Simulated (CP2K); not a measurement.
# OsO4 (osmium tetroxide), step by step

Wanted: a single-point energy (RPA@PBE/ccGRB-D), then the energy (RPA@PBE/ccGRB-D), then the energy (RPA@PBE/ccGRB-D), then a single-point energy (RPA@PBE/ccGRB-D) of OsO4 (osmium tetroxide). The setting varied is the cutoff. 

The calculation is run with CP2K 2026.2.

4 further runs of the same task are left out: 4 set aside as unsound or not needed.

**Experimental background.**

OsO₄ is a tetrahedral molecule of formally d⁰ osmium(VIII) bound to four equivalent oxygen atoms, with an Os–O bond length of 1.712 Å in a compiled value from gas electron diffraction [4].

With no d electrons left on the metal in this formal picture, the outermost occupied orbitals are mainly O 2p. Synchrotron photoelectron spectroscopy of the vapour over solid OsO₄ at 297 K places the first band, A, from the 1t₁ orbital, at 12.37 eV [3]. Bands B and C follow at 13.14 and 13.54 eV, and band D, from 2a₁, at 14.67 eV [3]. B and C both arise from the 3t₂ orbital: they are the U′ and E″ components of the ²T₂ ion state, split by 0.40 eV through spin–orbit coupling [3]. A calculation without spin–orbit coupling gives a single 3t₂ ionisation, to be compared with a point between B and C that lies nearer B, because the U′ component is fourfold degenerate and E″ only twofold.

Compiled photoelectron values put the first ionisation at 12.3 eV [1] and 12.35 eV [2], and the next two at 13.1 and 13.5 eV [1]. These last two match bands B and C, and so should not be assigned to two different orbitals.

Deeper levels were measured on the same vapour with 80 eV photons, as ionisation energies against vacuum. A band centred at 30.85 eV is assigned mainly to O 2s, possibly broken up by many-body effects [3], so a single orbital energy may not represent it well. The sharp Os 4f₇/₂ and 4f₅/₂ peaks lie at 64.65 and 67.37 eV, a separation of 2.72 eV [3]. On either side of them are Os 5p₃/₂ at 58.80 eV and 5p₁/₂ at 71.98 eV, both broadened by Coster–Kronig decay [3].

Two compiled values describe the response of the whole molecule. The average dipole polarizability of the ground state is 8.17 × 10⁻²⁴ cm³ [6]; tetrahedral symmetry makes the tensor isotropic, so any diagonal component may be compared with it. The proton affinity is 676.9 kJ/mol [5], an enthalpy rather than a difference of electronic energies.

Sources

[1] a printed reference work, on electronic spectra of transition-metal halide and oxide molecules
[2] a printed reference work, on photoelectron spectra of gaseous metal halides and oxides
[3] "Photoionization Dynamics of the Tetraoxo Complexes OsO4 and RuO4" (2020, doi:10.1021/acs.inorgchem.0c00683)
[4] a printed reference work, on gas-phase molecular structures of inorganic molecules
[5] a printed reference work, on gas-phase proton affinities of small molecules
[6] a printed reference work, on average electric dipole polarizabilities of molecules

This is context; the session makes no direct comparison.

## Step 1: The system as given

OsO4 has 5 atoms, charge 0, and is taken as a singlet. SMILES: `[O]=[Os](=[O])(=[O])=[O]`. The shape comes from GFN2-xTB, which is rough for such elements, and wasn't checked as a minimum.

Bond lengths: O1–Os2 1.620 Å, Os2–O3 1.620 Å, Os2–O4 1.620 Å, Os2–O5 1.620 Å. Angles: O1–Os2–O3 109.5°, O1–Os2–O4 109.5°, O1–Os2–O5 109.5°, O3–Os2–O4 109.5°, O3–Os2–O5 109.5°, O4–Os2–O5 109.5°.

## Step 2: A single-point energy at RPA@PBE/ccGRB-D (density fitting, core potential, minimax 1, quadrature points 10) (run 5)

run.inp

```
&GLOBAL
  PROJECT run
  RUN_TYPE ENERGY
  PRINT_LEVEL MEDIUM
&END GLOBAL

&FORCE_EVAL
  METHOD Quickstep
  &DFT
    BASIS_SET_FILE_NAME BASIS_ccGRB_UZH
    POTENTIAL_FILE_NAME POTENTIAL_UZH
    AUTO_BASIS RI_AUX MEDIUM
    SORT_BASIS EXP
    &QS
      METHOD GPW
      EPS_DEFAULT 1.0E-10
    &END QS
    # real-space grids
    &MGRID
      CUTOFF 350
      REL_CUTOFF 50
      NGRIDS 4
    &END MGRID
    # no periodic images
    &POISSON
      PERIODIC NONE
      POISSON_SOLVER MULTIPOLE
    &END POISSON
    # self-consistent field
    &SCF
      SCF_GUESS ATOMIC
      EPS_SCF 1.0E-06
      MAX_SCF 80
      ADDED_MOS 3
      &DIAGONALIZATION
        ALGORITHM STANDARD
      &END DIAGONALIZATION
      &MIXING
        METHOD BROYDEN_MIXING
        ALPHA 0.2
        NBUFFER 8
      &END MIXING
    &END SCF
    &XC
      &XC_FUNCTIONAL
        &GGA_X_PBE
        &END GGA_X_PBE
        &GGA_C_PBE
        &END GGA_C_PBE
      &END XC_FUNCTIONAL
      &WF_CORRELATION
        &RI_RPA
          QUADRATURE_POINTS 10
          MINIMAX_QUADRATURE T
          &HF
            FRACTION 1
            &SCREENING
              EPS_SCHWARZ 1.0E-09
            &END SCREENING
            &MEMORY
              MAX_MEMORY 1750
            &END MEMORY
          &END HF
        &END RI_RPA
        MEMORY 1500
        &INTEGRALS
          ERI_METHOD OS
        &END INTEGRALS
        &LOW_SCALING
        &END LOW_SCALING
      &END WF_CORRELATION
    &END XC
    # extra output
    &PRINT
      &MOMENTS
        PERIODIC F
        REFERENCE COM
        MAX_MOMENT 1
      &END MOMENTS
      &MO ON
        ENERGIES T
        OCCUPATION_NUMBERS T
        NDIGITS 6
        &EACH
          QS_SCF 0
        &END EACH
        ADD_LAST NUMERIC
      &END MO
      &HIRSHFELD OFF
      &END HIRSHFELD
    &END PRINT
  &END DFT
  # atoms, cell and kinds
  &SUBSYS
    &CELL
      ABC 9.2 9.4 9.6
      PERIODIC NONE
    &END CELL
    &COORD
      SCALED T
      O    0.37994565   0.44860691   0.63575000
      Os   0.47281957   0.46237926   0.49306146
      O    0.62193370   0.37196649   0.50734062
      O    0.37806630   0.40089415   0.36425000
      O    0.51130978   0.62803351   0.46490521
    &END COORD
    &KIND O
      BASIS_SET ccGRB-D-q6
      POTENTIAL GTH-PBE-q6
    &END KIND
    &KIND Os
      BASIS_SET ccGRB-D-q16
      POTENTIAL GTH-PBE-q16
    &END KIND
  &END SUBSYS
&END FORCE_EVAL
```

The run is started by

```console
$ OMP_NUM_THREADS=2 cp2k.psmp -i run.inp -o run.out
```

The program printed:

```text
CP2K| version string:                                       CP2K version 2026.2
[...]
 GLOBAL| Method name                                                        CP2K
[...]
 GLOBAL| Run type                                                         ENERGY
[...]
 DFT| Spin restricted Kohn-Sham (RKS) calculation                            RKS
 DFT| Multiplicity                                                             1
[...]
 DFT| Charge                                                                   0
[...]
 FUNCTIONAL| GGA_X_PBE:
[...]
 FUNCTIONAL| GGA_C_PBE:
[...]
 QS| Method:                                                                 GPW
[...]
 QS| Density cutoff [a.u.]:                                                175.0
[...]
 QS| Relative density cutoff [a.u.]:                                        25.0
[...]
                             - Atoms:                                          5
[...]
                             - Spherical basis functions:                     78
[...]
 Number of electrons:                                                         40
[...]
     1 NoMix/Diag. 0.20E+00    0.4     1.75806432      -156.1072593169 -1.56E+02
[...]
    17 Broy./Diag. 0.20E+00    0.6     0.00000086      -155.5257153165 -8.03E-05
  *** SCF run converged in    17 steps ***
[...]
  Overlap energy of the core charge distribution:               0.00001279185015
  Self energy of the core charge distribution:               -304.93776804949027
  Core Hamiltonian energy:                                     78.39913577670600
  Hartree energy:                                              94.53549587357526
  Exchange-correlation energy:                                -23.52259170910110
  Total energy:                                              -155.52571531645995
[...]
 ENERGY| Total FORCE_EVAL ( QS ) energy [hartree]           -154.953074126901527
[...]
```

It took 17 s on 2 threads of Arm Neoverse V2, shared host; peak memory 1.4 GiB.

## Step 3: The energy at RPA@PBE/ccGRB-D (density fitting, core potential, minimax 1, quadrature points 10) (run 6)

Changes to run.inp since step 2:

```diff
@@ -1,7 +1 @@
-&GLOBAL
-  PROJECT run
-  RUN_TYPE ENERGY
-  PRINT_LEVEL MEDIUM
-&END GLOBAL
-
 &FORCE_EVAL
@@ -17,5 +11,4 @@
     &END QS
-    # real-space grids
     &MGRID
-      CUTOFF 350
+      CUTOFF 450
       REL_CUTOFF 50
@@ -23,3 +16,2 @@
     &END MGRID
-    # no periodic images
     &POISSON
@@ -28,3 +20,2 @@
     &END POISSON
-    # self-consistent field
     &SCF
@@ -72,3 +63,2 @@
     &END XC
-    # extra output
     &PRINT
@@ -92,3 +82,2 @@
   &END DFT
-  # atoms, cell and kinds
   &SUBSYS
@@ -116 +105,7 @@
 &END FORCE_EVAL
+
+&GLOBAL
+  PROJECT_NAME run
+  RUN_TYPE ENERGY
+  PRINT_LEVEL MEDIUM
+&END GLOBAL
```

The run is started by

```console
$ OMP_NUM_THREADS=2 cp2k.psmp run.inp > run.out
```

The program printed:

```text
CP2K| version string:                                       CP2K version 2026.2
[...]
 GLOBAL| Method name                                                        CP2K
[...]
 GLOBAL| Run type                                                         ENERGY
[...]
 DFT| Spin restricted Kohn-Sham (RKS) calculation                            RKS
 DFT| Multiplicity                                                             1
[...]
 DFT| Charge                                                                   0
[...]
 FUNCTIONAL| GGA_X_PBE:
[...]
 FUNCTIONAL| GGA_C_PBE:
[...]
 QS| Method:                                                                 GPW
[...]
 QS| Density cutoff [a.u.]:                                                225.0
[...]
 QS| Relative density cutoff [a.u.]:                                        25.0
[...]
                             - Atoms:                                          5
[...]
                             - Spherical basis functions:                     78
[...]
 Number of electrons:                                                         40
[...]
     1 NoMix/Diag. 0.20E+00    0.6     1.75792496      -156.1069177501 -1.56E+02
[...]
    17 Broy./Diag. 0.20E+00    0.8     0.00000085      -155.5253725831 -8.17E-05
  *** SCF run converged in    17 steps ***
[...]
  Overlap energy of the core charge distribution:               0.00001279185015
  Self energy of the core charge distribution:               -304.93776804949027
  Core Hamiltonian energy:                                     78.39889161817761
  Hartree energy:                                              94.53573045530317
  Exchange-correlation energy:                                -23.52223939891097
  Total energy:                                              -155.52537258307029
[...]
 ENERGY| Total FORCE_EVAL ( QS ) energy [hartree]           -154.953069547460103
[...]
```

Run time: 20 s. Hardware: 2 threads of Arm Neoverse V2, shared host; peak memory 1.6 GiB.

Run 7 isn't shown in full; the table further down has it.

## Step 4: A single-point energy at RPA@PBE/ccGRB-D (density fitting, core potential, minimax 1, quadrature points 10) (run 8)

mol.inp

```
&GLOBAL
  PROJECT_NAME mol
  RUN_TYPE ENERGY
  PRINT_LEVEL MEDIUM
&END

&FORCE_EVAL
  METHOD QUICKSTEP
  &DFT
    BASIS_SET_FILE_NAME BASIS_ccGRB_UZH
    POTENTIAL_FILE_NAME POTENTIAL_UZH
    AUTO_BASIS RI_AUX MEDIUM
    SORT_BASIS EXP
    # Quickstep
    &QS
      METHOD GPW
      EPS_DEFAULT 1.0E-10
    &END
    &MGRID
      CUTOFF 800
      REL_CUTOFF 50
      NGRIDS 4
    &END
    &POISSON
      PERIODIC NONE
      POISSON_SOLVER MULTIPOLE
    &END
    # self-consistent field
    &SCF
      SCF_GUESS ATOMIC
      EPS_SCF 1.0E-06
      MAX_SCF 80
      ADDED_MOS 3
      &DIAGONALIZATION
        ALGORITHM STANDARD
      &END
      &MIXING
        METHOD BROYDEN_MIXING
        ALPHA 0.2
        NBUFFER 8
      &END
    &END
    &XC
      &XC_FUNCTIONAL
        &GGA_X_PBE
        &END
        &GGA_C_PBE
        &END
      &END
      &WF_CORRELATION
        &RI_RPA
          QUADRATURE_POINTS 10
          MINIMAX_QUADRATURE T
          # exact exchange
          &HF
            FRACTION 1
            &SCREENING
              EPS_SCHWARZ 1.0E-09
            &END
            &MEMORY
              MAX_MEMORY 1750
            &END
          &END
        &END
        MEMORY 1500
        &INTEGRALS
          ERI_METHOD OS
        &END
        &LOW_SCALING
        &END
      &END
    &END
    # extra output
    &PRINT
      &MOMENTS
        PERIODIC F
        REFERENCE COM
        MAX_MOMENT 1
      &END
      &MO ON
        ENERGIES T
        OCCUPATION_NUMBERS T
        NDIGITS 6
        &EACH
          QS_SCF 0
        &END
        ADD_LAST NUMERIC
      &END
      &HIRSHFELD OFF
      &END
    &END
  &END
  # atoms, cell and kinds
  &SUBSYS
    # box in angstrom
    &CELL
      ABC 9.2 9.4 9.6
      PERIODIC NONE
    &END
    &COORD
      SCALED T
      O    0.37994565   0.44860691   0.63575000
      Os   0.47281957   0.46237926   0.49306146
      O    0.62193370   0.37196649   0.50734062
      O    0.37806630   0.40089415   0.36425000
      O    0.51130978   0.62803351   0.46490521
    &END
    &KIND O
      BASIS_SET ccGRB-D-q6
      POTENTIAL GTH-PBE-q6
    &END
    &KIND Os
      BASIS_SET ccGRB-D-q16
      POTENTIAL GTH-PBE-q16
    &END
  &END
&END
```

The run is started by

```console
$ OMP_NUM_THREADS=2 cp2k.psmp mol.inp > mol.out
```

The program printed:

```text
CP2K| version string:                                       CP2K version 2026.2
[...]
 GLOBAL| Method name                                                        CP2K
[...]
 GLOBAL| Run type                                                         ENERGY
[...]
 DFT| Spin restricted Kohn-Sham (RKS) calculation                            RKS
 DFT| Multiplicity                                                             1
[...]
 DFT| Charge                                                                   0
[...]
 FUNCTIONAL| GGA_X_PBE:
[...]
 FUNCTIONAL| GGA_C_PBE:
[...]
 QS| Method:                                                                 GPW
[...]
 QS| Density cutoff [a.u.]:                                                400.0
[...]
 QS| Relative density cutoff [a.u.]:                                        25.0
[...]
                             - Atoms:                                          5
[...]
                             - Spherical basis functions:                     78
[...]
 Number of electrons:                                                         40
[...]
     1 NoMix/Diag. 0.20E+00    1.6     1.75793569      -156.1070952421 -1.56E+02
[...]
    17 Broy./Diag. 0.20E+00    2.3     0.00000085      -155.5255801072 -8.11E-05
  *** SCF run converged in    17 steps ***
[...]
  Overlap energy of the core charge distribution:               0.00001279185015
  Self energy of the core charge distribution:               -304.93776804949027
  Core Hamiltonian energy:                                     78.39911838902704
  Hartree energy:                                              94.53553330447390
  Exchange-correlation energy:                                -23.52247654308587
  Total energy:                                              -155.52558010722504
[...]
 ENERGY| Total FORCE_EVAL ( QS ) energy [hartree]           -154.953068601327232
[...]
```

Wall time 43 s (2 threads of Arm Neoverse V2, shared host); peak memory 3.4 GiB.

## Step 5: Overview of the runs

| run | cutoff | energy (Eh) | dipole moment (D) | HOMO energy (eV) | LUMO energy (eV) | wall time |
| --- | --- | --- | --- | --- | --- | --- |
| 5 | 350 | -154.953074 | 0.00 | -9.01 | -3.92 | 17 s |
| 6 | 450 | -154.953070 | 0.00 | -9.02 | -3.92 | 20 s |
| 7 | 600 | -154.953067 | 0.00 | -9.02 | -3.92 | 29 s |
| 8 | 800 | -154.953069 | 0.00 | -9.02 | -3.92 | 43 s |

Convergence of the HOMO–LUMO gap (PBE Kohn–Sham orbitals) of singlet OsO4 with the cutoff, against the last point:

| cutoff | from the last (eV) | wall time |
| --- | --- | --- |
| 350 Ry | -0.0013 | 17 s |
| 450 Ry | -0.0005 | 20 s |
| 600 Ry | -0.0001 | 29 s |
| 800 Ry | +0.0000 | 43 s |

Convergence of the RPA correlation energy of singlet OsO4 with the cutoff, against the last point:

| cutoff | from the last (mEh) | wall time |
| --- | --- | --- |
| 350 Ry | -0.015 | 17 s |
| 450 Ry | +0.005 | 20 s |
| 600 Ry | +0.003 | 29 s |
| 800 Ry | +0.000 | 43 s |

## Step 6: Summary of results

```
                                                                       quantity          value
                                           run 8, RPA@PBE/ccGRB-D: total energy  -154.95307 Eh
run 8, RPA@PBE/ccGRB-D: dipole moment (of the density that the program reports)         0.00 D
                   run 8, RPA@PBE/ccGRB-D: HOMO energy (PBE Kohn–Sham orbitals)       -9.02 eV
                   run 8, RPA@PBE/ccGRB-D: LUMO energy (PBE Kohn–Sham orbitals)       -3.92 eV
                 run 8, RPA@PBE/ccGRB-D: HOMO–LUMO gap (PBE Kohn–Sham orbitals)        5.09 eV
                                 run 8, RPA@PBE/ccGRB-D: RPA correlation energy    -1621.9 mEh
```

In words: For the HOMO–LUMO gap (PBE Kohn–Sham orbitals) of singlet OsO4 to stay within 0.001 eV of the last point, 450 Ry is the first point of the series from which all later ones do (20 s against 43 s). For the RPA correlation energy of singlet OsO4 to stay within 0.01 mEh of the last point, 450 Ry is the first point of the series from which all later ones do (20 s against 43 s). The total energy agrees within 0.001 eV over the runs. All runs together took 1.8 min, the longest 43 s.
